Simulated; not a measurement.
# Se (P3_121): single point

What energy and properties does Se (P3_121) have at the given structure? A script is to give a single point; the system is Se (P3_121).

Program: the Python package of the program. Level of theory: DFT r2SCAN, plane waves, PAW. These are calculated values, not measurements.

**What was measured.**

The values for trigonal Se (helical chains, P3₁21) come mostly from thin films. An ultrathin film grown on Te has a gap of 1.68 eV by tunnelling spectroscopy at 78 K [1]. Optical gaps are higher: 1.8 eV from the absorption edge of Se electrodeposited on porous TiO₂ and annealed at 200 °C [2], and 1.95 ± 0.04 eV, an effective gap from a Tauc plot, for an evaporated film annealed at the same temperature [3]. The latter agrees closely with the inflection of the quantum-efficiency curve [3]. The way the edge is read may account for part of the optical spread, and screening by Te may lower the tunnelling gap. Electron–hole attraction alone would place the optical gap below the quasiparticle gap, the opposite of the order seen between these different samples.

In the film on Te, STM gives a nominal layer height of 0.41 nm and a repeat along the chains of 0.55 nm [1]; the latter is unusual, as the bulk repeat is about 0.50 nm. Raman work on photocrystallised amorphous Se, quoted from earlier literature, places the E mode at 233 cm⁻¹ and the A₁ mode at 237 cm⁻¹ [5]. The annealed evaporated film shows overlapping peaks at 235 and 237 cm⁻¹ [3]. A peak at 238.2 cm⁻¹, produced by intense laser illumination of a Cu₂ZnSnSe₄ device, is most likely A₁ [5], while one at 241 cm⁻¹ on oxidised GaSe is associated with crystalline Se [4]. The Se 3d level of elemental Se lies at 55.4 eV for excess Se in an Sb₂Se₃ film [6] and at 56 eV for a commercial powder [7]; differences in energy referencing may contribute.

Sources

[1] "Selenium / Tellurium Two-Dimensional Structures: from Isovalent Se Dopants in Te to Atomically Thin Se Films" (2023, arXiv:2307.02723)
[2] "3-D solar cells by electrochemical-deposited Se layer as extremely-thin absorber and hole conducting layer on nanocrystalline TiO2 electrode" (2013, doi:10.1186/1556-276X-8-8)
[3] "Ultrathin high band gap solar cells with improved efficiencies from the world’s oldest photovoltaic material" (2017, doi:10.1038/s41467-017-00582-9)
[4] "Oxidation dynamics of ultrathin GaSe probed through Raman spectroscopy" (2016, arXiv:1612.06907)
[5] "Microscopic structure differences in CZTSe quaternary alloys prepared by different techniques revealed by spatially-resolved laser-induced-modification Raman spectroscopy" (2017, arXiv:1706.08000)
[6] "Solution-processed Sb2Se3 photocathodes under Se-rich conditions and their photoelectrochemical properties" (2024, doi:10.1039/d3ra07023a)
[7] "Lithium-Rich Rock Salt Type Sulfides-Selenides (Li2TiSexS3−x): High Energy Cathode Materials for Lithium-Ion Batteries" (2022, doi:10.3390/ma15093037)

The values used for the comparison:

From a printed reference work (data compilation), for a bulk crystal of Se at 300 K: band gap 1.8 eV.

The runs below try to reproduce these values; the comparison stands at the end.

## Step 1: The system

Symmetry: P3_121, No. 152, trigonal system. Conventional cell: a = 4.366 Å, b = 4.366 Å, c = 4.954 Å, α = 90.00°, β = 90.00°, γ = 120.00°. Around Se (site symmetry 2) lie 2 Se at 2.37 Å.

The script holds or builds the structure itself.

## Step 2: The script

File scf_se.py:

```python
"""Self-consistent field of Se at the given structure."""

import dft as az
import numpy as np


def main() -> None:
    lattice = az.Lattice.of(
        (4.3662, 0.0, 0.0),
        (-2.1831, 3.78124, 0.0),
        (0.0, 0.0, 4.9536),
    )
    sites = [
        ("Se", (0.2254, 0.0, 1 / 3)),
        ("Se", (0.0, 0.2254, 2 / 3)),
        ("Se", (0.7746, 0.7746, 0.0)),
    ]
    crystal = az.Crystal(lattice=lattice)
    for symbol, position in sites:
        crystal = crystal.atom(symbol, position)

    # settings of the run
    calc = (
        crystal.calculation()
        .functional("r2SCAN")
        .basis(750, density_ratio=4)  # cutoff of the orbital basis
        .kpoints(6, 6, 4)  # the mesh must be finer for metals
        .occupations(az.OccupationsMethod.FIXED)  # whole-number filling, right only where there is a gap
        .mixing("broyden", beta=0.2)
        .scf(tolerance=1e-09, max_iterations=200)
        .density()
        .stress()  # GPa
    )
    history = []
    res = calc.session().plan().execute(on_event=lambda event: history.append(event["data"]["dr2_ev"]) if event["event"] == "scf_iter" else None)
    report = res.report
    print("density residual by iteration (eV):", " ".join(f"{value:.1e}" for value in history[:40]))

    n_atoms = len(report["lattice"]["sites"])
    print("F =", round(report["free_energy_ev"], 4), "eV for", n_atoms, "atoms")
    print("E(sigma -> 0) =", round(report["energy_sigma0_ev"], 4), "eV, TS =", round(report["entropy_ts_ev"], 5), "eV")
    print("closed by", report["closed_by"], "after", report["n_iterations"], "iterations")

    rho = res.density()
    total = sum(ch.density_e_per_ang3 for ch in rho.channels[:2]) if len(rho.channels) < 3 else rho.channels[0].density_e_per_ang3
    print("grid", rho.dims, "electrons", round(float(total.mean() * rho.cell_volume_ang3), 4))
    print(f"density range {total.min():.4f} to {total.max():.4f} e/A^3")
    print(np.array2string(total[:: max(rho.dims[0] // 8, 1), :: max(rho.dims[1] // 8, 1), 0], precision=3, suppress_small=True))

    # pressure is a third of the trace
    print("pressure by term (GPa)")
    for term, tensor in report["stress_terms_gpa"].items():
        if np.any(tensor):
            print(f"  {term:28s} {np.trace(np.array(tensor)) / 3:12.3f}")
    print(f"  {'total':28s} {np.trace(np.array(report['stress_gpa'])) / 3:12.3f}")


if __name__ == "__main__":
    main()
```

## Step 3: Launch

Command:

```
$ python scf_se.py
```

Standard output:

```text
DeckWarning: output.stress: scf.convergence.dr2_threshold = 1e-9 eV is looser than the 3e-10 eV advised for a printed stress (1e-10 eV for each atom of the cell: 3). What an SCF threshold leaves in a stress goes as its square root, and in the free energy as the threshold itself, and one threshold admits the most on a small cell: of the crystals measured, under no hybrid functional and no lock of [...]
density residual by iteration (eV): 4.9e-03 3.5e-03 9.3e-04 1.4e-04 4.1e-05 1.8e-05 6.2e-07 3.8e-07 1.4e-08 7.4e-09 6.3e-10 1.5e-10
F = -16434.363 eV for 3 atoms
E(sigma -> 0) = -16434.363 eV, TS = 0.0 eV
closed by deck_thresholds after 12 iterations
grid (40, 40, 45) electrons 48.0
density range 0.0147 to 45.4552 e/A^3
[[ 0.492  0.206  0.083  0.039  0.042  0.148  0.486  0.749]
 [ 0.206  0.13   0.075  0.044  0.028  0.037  0.098  0.196]
 [ 0.083  0.075  0.053  0.042  0.035  0.027  0.032  0.056]
 [ 0.039  0.044  0.042  0.053  0.084  0.092  0.06   0.037]
 [ 0.042  0.028  0.035  0.084  0.258  0.457  0.341  0.127]
 [ 0.148  0.037  0.027  0.092  0.457  2.209  2.992  0.649]
 [ 0.486  0.098  0.032  0.06   0.341  2.992 40.741  5.928]
 [ 0.749  0.196  0.056  0.037  0.127  0.649  5.928  8.862]]
pressure by term (GPa)
  kinetic                           459.854
  hartree                          2475.546
  ewald                           -3253.097
  local_pseudopotential             724.429
  nonlocal_pseudopotential          -66.031
  augmentation                     -182.813
  nlcc                             -155.054
  xc                                 -1.495
  augmentation_tail                   0.002
  scf_correction                      0.000
  pulay_correction                    0.003
  total                               1.345
```

(Warnings from the package without file and line, shortened.)

It took 16 s on 1 thread of AMD EPYC 7R43 (Zen 3), shared host; peak memory 0.73 GiB.

## Step 4: What the engine kept of the run

The report of the run holds:

```tsv
item	value
SCF cycles in all	12
k-points solved	24
plane waves	3791
bands	29
valence electrons	48
free energy (eV)	-16434.36301
Fermi level (eV)	6.642
lowest empty less highest filled level on the mesh, by band count (eV)	1.269
pressure (GPa; positive when compressed)	1.35
```

## Step 5: The same input on the command line

The engine's input of that run, saved to a file, gives the whole log.

File input.yaml:

```yaml
crystal:
  lattice:
    - [4.3662, 0.0, 0.0]
    - [-2.1831, 3.78124, 0.0]
    - [0.0, 0.0, 4.9536]
  atoms:
    - { symbol: Se, position: [0.2254, 0.0, 0.3333333333333] }
    - { symbol: Se, position: [0.0, 0.2254, 0.6666666666667] }
    - { symbol: Se, position: [0.7746, 0.7746, 0.0] }
basis:
  ecutwfc: 750.0
  ecutrho_ratio: 4
kpoints:
  mp_grid: { grid: [6, 6, 4] }
hamiltonian:
  xc: r2scan
scf:
  max_iter: 200
  convergence: { dr2_threshold: 1.0e-09 }
  mixing: { algorithm: broyden, beta: 0.2 }
  occupations: { method: fixed }
output:
  write_density: true
  stress: true
```

Command:

```
$ dft run input.yaml --threads 1 --pin off --max-ram 3072MiB --backend cpu --events-out ev --progress --plain --runs-dir out
```

Standard output:

```text
Warning: output.stress: scf.convergence.dr2_threshold = 1e-9 eV is looser than the 3e-10 eV advised for a printed stress (1e-10 eV for each atom of the cell: 3). What an SCF threshold leaves in a stress goes as its square root, and in the free energy as the threshold itself, and one threshold admits the most on a small cell: of the crystals measured, under no hybrid functional and no lock of the moments, on runs that ended without the residual-converged pass, on stresses that held no estimate of that error, the worst erred by over 100 MPa in a component at 1e-7 eV an atom and by under 5 at 1e-10. Set scf.convergence.dr2_threshold to 3e-10 eV or tighter. The threshold is an SCF's pass mark: one that does not reach it within its budget of iterations ends unconverged, or closes short of it on a stop that the run arms, and scf.convergence.dr2_threshold's page says what that costs each kind of run
Warning: RAYON_NUM_THREADS=1 ignored (pool sized by the plan → 1); use --threads N
Engine: dft, x86_64-unknown-linux-gnu
Pseudopotentials: kind: paw
Pseudopotential: Se, paw, valence charge 16, recommended cutoff 500 eV (meta_gga), Se.paw
Functional definition: r2SCAN
  parameter k0 = 0.174
  parameter k1 = 0.065
  parameter a1 = 4.9479
  exchange = r2scan_x(k0 = k0, k1 = k1, a1 = a1)
  correlation = r2scan_c
Crystal: 3 atoms, lattice volume = 81.782 Å³
Basis set: ecut = 750 eV, 3791 PW (Γ), exchange–correlation on 160×160×180 points (64 copies of the dense FFT grid, shifted against one another)
Bands: 29, of which v1, the nominal top of the filled ones, is band 24 counted from 1 (23 counted from 0)
Symmetry: 6 space group operations
Space group: P3121 (ITA 152), of the structure as read, at distance tolerance 4.3e-5 Å
k-points: 24 of 144 (time reversal used)
Non-local potential: Se, projectors of the file, l = 0: 2, l = 1: 2, l = 2: 3, l = 3: 1
PAW form: soft (Blöchl's): semilocal exchange-correlation on the pseudo side does not see the compensation charge
PAW frozen core: Se, regenerated for the run's functional (the file was generated under x = pbe(κ = 0.804, μ = 0.2195149727645171), c = pbe(β = 0.06672455060314922))
PAW one-centre angular grid: Se, 590 points (default); XC on 160 Gauss nodes
Initial density: superposition of atomic densities (neutral atoms: chi_scale 0, normalization atom), corrected by the library's trained network
Initial wavefunctions: pseudopotential atomic-orbital guess
Functional: x = r2scan, c = r2scan; τ floored in thin density (d = 2e-4 eV/Å³)
SCF iter   1: F=—  HF=-16434.353164 eV  |F-HF|=—  |Δ(HF+E_count)|=         —  Δρ=3.02e-3  dr2=4.86e-3  dr2_τ=9.12e-3  ethr=1.77e-3  ⟨swp⟩=4.8  Hψ=2533  notcnv=0  defer=65
preconditioner: auto → Resta (q_TF=auto, 2.496 Å⁻¹)  ε∞=3.5  [insulator: Δε(μ)=1.265 eV  Ē_g=11.024 eV  n_scr=20 (ndim 8)  ℏωp=17.4 eV  f_vac=0.095  ε∞_Penn≈3.5]
SCF iter   2: F=—  HF=-16434.362914 eV  |F-HF|=—  |Δ(HF+E_count)|=   9.75e-3  Δρ=2.62e-3  dr2=3.53e-3  dr2_τ=5.32e-5  ethr=1.01e-5  ⟨swp⟩=2.0  Hψ=1514  notcnv=0  defer=70  κ⁻¹=1.0e0(r=1)
SCF iter   3: F=—  HF=-16434.362577 eV  |F-HF|=—  |Δ(HF+E_count)|=   3.37e-4  Δρ=1.39e-3  dr2=9.26e-4  dr2_τ=2.29e-5  ethr=7.36e-6  ⟨swp⟩=2.0  Hψ=1298  notcnv=0  defer=46  κ⁻¹=1.1e-1(r=2)
automatic band count: iteration 3 solves 28 bands in place of 29: the levels show a gap, and the empty bands left out lie too high to hold charge; the band table lists the bands solved (type scf.n_extra_bands for more)
SCF iter   4: F=—  HF=-16434.363347 eV  |F-HF|=—  |Δ(HF+E_count)|=   7.70e-4  Δρ=4.93e-4  dr2=1.40e-4  dr2_τ=3.55e-6  ethr=1.93e-6  ⟨swp⟩=2.0  Hψ=1298  notcnv=0  defer=46  κ⁻¹=2.1e-3(r=3)
SCF iter   5: F=—  HF=-16434.362997 eV  |F-HF|=—  |Δ(HF+E_count)|=   3.50e-4  Δρ=2.21e-4  dr2=4.09e-5  dr2_τ=7.95e-7  ethr=2.92e-7  ⟨swp⟩=2.0  Hψ=1298  notcnv=0  defer=45  κ⁻¹=6.6e-4(r=4)
SCF iter   6: F=—  HF=-16434.362999 eV  |F-HF|=—  |Δ(HF+E_count)|=   2.38e-6  Δρ=1.26e-4  dr2=1.85e-5  dr2_τ=2.31e-7  ethr=8.52e-8  ⟨swp⟩=2.0  Hψ=1248  notcnv=0  defer=3  κ⁻¹=1.3e-4(r=5)
SCF iter   7: F=—  HF=-16434.363001 eV  |F-HF|=—  |Δ(HF+E_count)|=   1.22e-6  Δρ=3.71e-5  dr2=6.17e-7  dr2_τ=2.66e-8  ethr=3.85e-8  ⟨swp⟩=2.0  Hψ=1248  notcnv=0  κ⁻¹=2.2e-6(r=6)
SCF iter   8: F=—  HF=-16434.363009 eV  |F-HF|=—  |Δ(HF+E_count)|=   8.30e-6  Δρ=2.77e-5  dr2=3.83e-7  dr2_τ=1.15e-8  ethr=1.29e-9  ⟨swp⟩=2.0  Hψ=1248  notcnv=0  κ⁻¹=1.7e-6(r=7)
SCF iter   9: F=—  HF=-16434.363009 eV  |F-HF|=—  |Δ(HF+E_count)|=   3.98e-8  Δρ=4.90e-6  dr2=1.41e-8  dr2_τ=4.71e-10  ethr=7.98e-10  ⟨swp⟩=2.0  Hψ=1248  notcnv=0  κ⁻¹=2.2e-7(r=8)
SCF iter  10: F=—  HF=-16434.363009 eV  |F-HF|=—  |Δ(HF+E_count)|=   9.82e-9  Δρ=4.30e-6  dr2=7.40e-9  dr2_τ=3.15e-10  ethr=2.95e-11  ⟨swp⟩=2.0  Hψ=1248  notcnv=0  κ⁻¹=2.5e-7(r=8)
SCF iter  11: F=—  HF=-16434.363009 eV  |F-HF|=—  |Δ(HF+E_count)|=   1.00e-9  Δρ=1.18e-6  dr2=6.33e-10  dr2_τ=3.76e-11  ethr=2.08e-12  ⟨swp⟩=3.0  Hψ=2805  notcnv=0  κ⁻¹=1.7e-7(r=8)
SCF iter  12: F=-16434.363009 eV  HF=-16434.363009 eV  |F-HF|=5.78e-10  |Δ(HF+E_count)|=  1.16e-10  Δρ=7.05e-7  dr2=1.54e-10  dr2_τ=5.88e-12  ethr=1.32e-12  ⟨swp⟩=4.0  Hψ=2496  notcnv=0
SCF 1 converged in 12 iterations: F = -16434.363009 eV  dr2 = 1.54e-10
SCF converged after 12 iterations
Stability not checked: this state was not tested for a lower state beside it, because the mixer in use, unlike msr1, does not test its closes by its own steps (another_mixer; see scf.mixing.algorithm and scf.lower_state_search)
Free energy (F): -16434.363009 eV
Harris-Foulkes:  -16434.363009 eV  (|F-HF|=5.78e-10)
Internal energy: -16434.363009 eV  (E = F + TS)
E sigma→0 (E₀):  -16434.363009 eV
Fermi energy:    6.641757 eV
--- Per-component energies (eV) ---
  E_band       = -1269.537428
  E_kinetic    = 352.094808
  E_local      = -7738.565051  (includes V_loc(G=0)·N_el)
  E_nonlocal   = -1781.797886
  E_hartree    = 3790.885957
  E_xc         = -292.736399
  E_vxc        = -314.896377  (∫ρ·V_xc dr)
  E_paw        = -5777.375335  (= ΣΔE_a)
  E_vpaw       = 616.014688  (= ΣTr[D̂ρ^β])
  E_aug_tail   = -0.000081  (compensation charges beyond the density's cutoff)
  E_vtau       = 15.840298  (kinetic-family band-sum trace: ∫τ·v_τ [+ j·A + Jᵃ·Aᵃ] dr)
  E_ewald      = -4981.574713
  E_core_change = -5.294311  (= ΣΔE_core)
  E_smearing   = -0.000000  (= −TS)
  E_closure    = 0.000000  (closes the sum)
  Σ components = -16434.363009   (vs F -16434.363009, Δ=0.00e0)
--- Stress (GPa, compression-positive) ---
        1.055175       0.000000      -0.000000
        0.000000       1.055175      -0.000000
       -0.000000      -0.000000       1.925396
  P = ⅓ Tr σ = 1.3452 GPa (13.452 kbar)
```

It took 16 s on 1 thread of AMD EPYC 7R43 (Zen 3), shared host; peak memory 0.67 GiB.

Script and command line differ by 0.000 meV in the energy.

## Step 6: What came out

```
       quantity                                value
    free energy  -16434.3630 eV (-5478.1210 eV/atom)
gap on the mesh                              1.27 eV
       pressure                             1.35 GPa
```

**Reading.** On the mesh the gap is 1.27 eV; the true edges may lie between its points. Measured gap of Se: 1.8 eV (300 K; a printed reference work (data compilation)). This calculation gives 1.27 eV (-29.5 %). Semilocal functionals underestimate gaps, which is the main cause of such a shortfall; excitons and temperature, left out, lower measured gaps and so can't explain it. The pressure of 1.3 GPa means that the cell would grow if relaxed at this level. The settings weren't tested for convergence. Grid values close to the nuclei reflect the PAW or pseudopotential construction, not the all-electron fields.
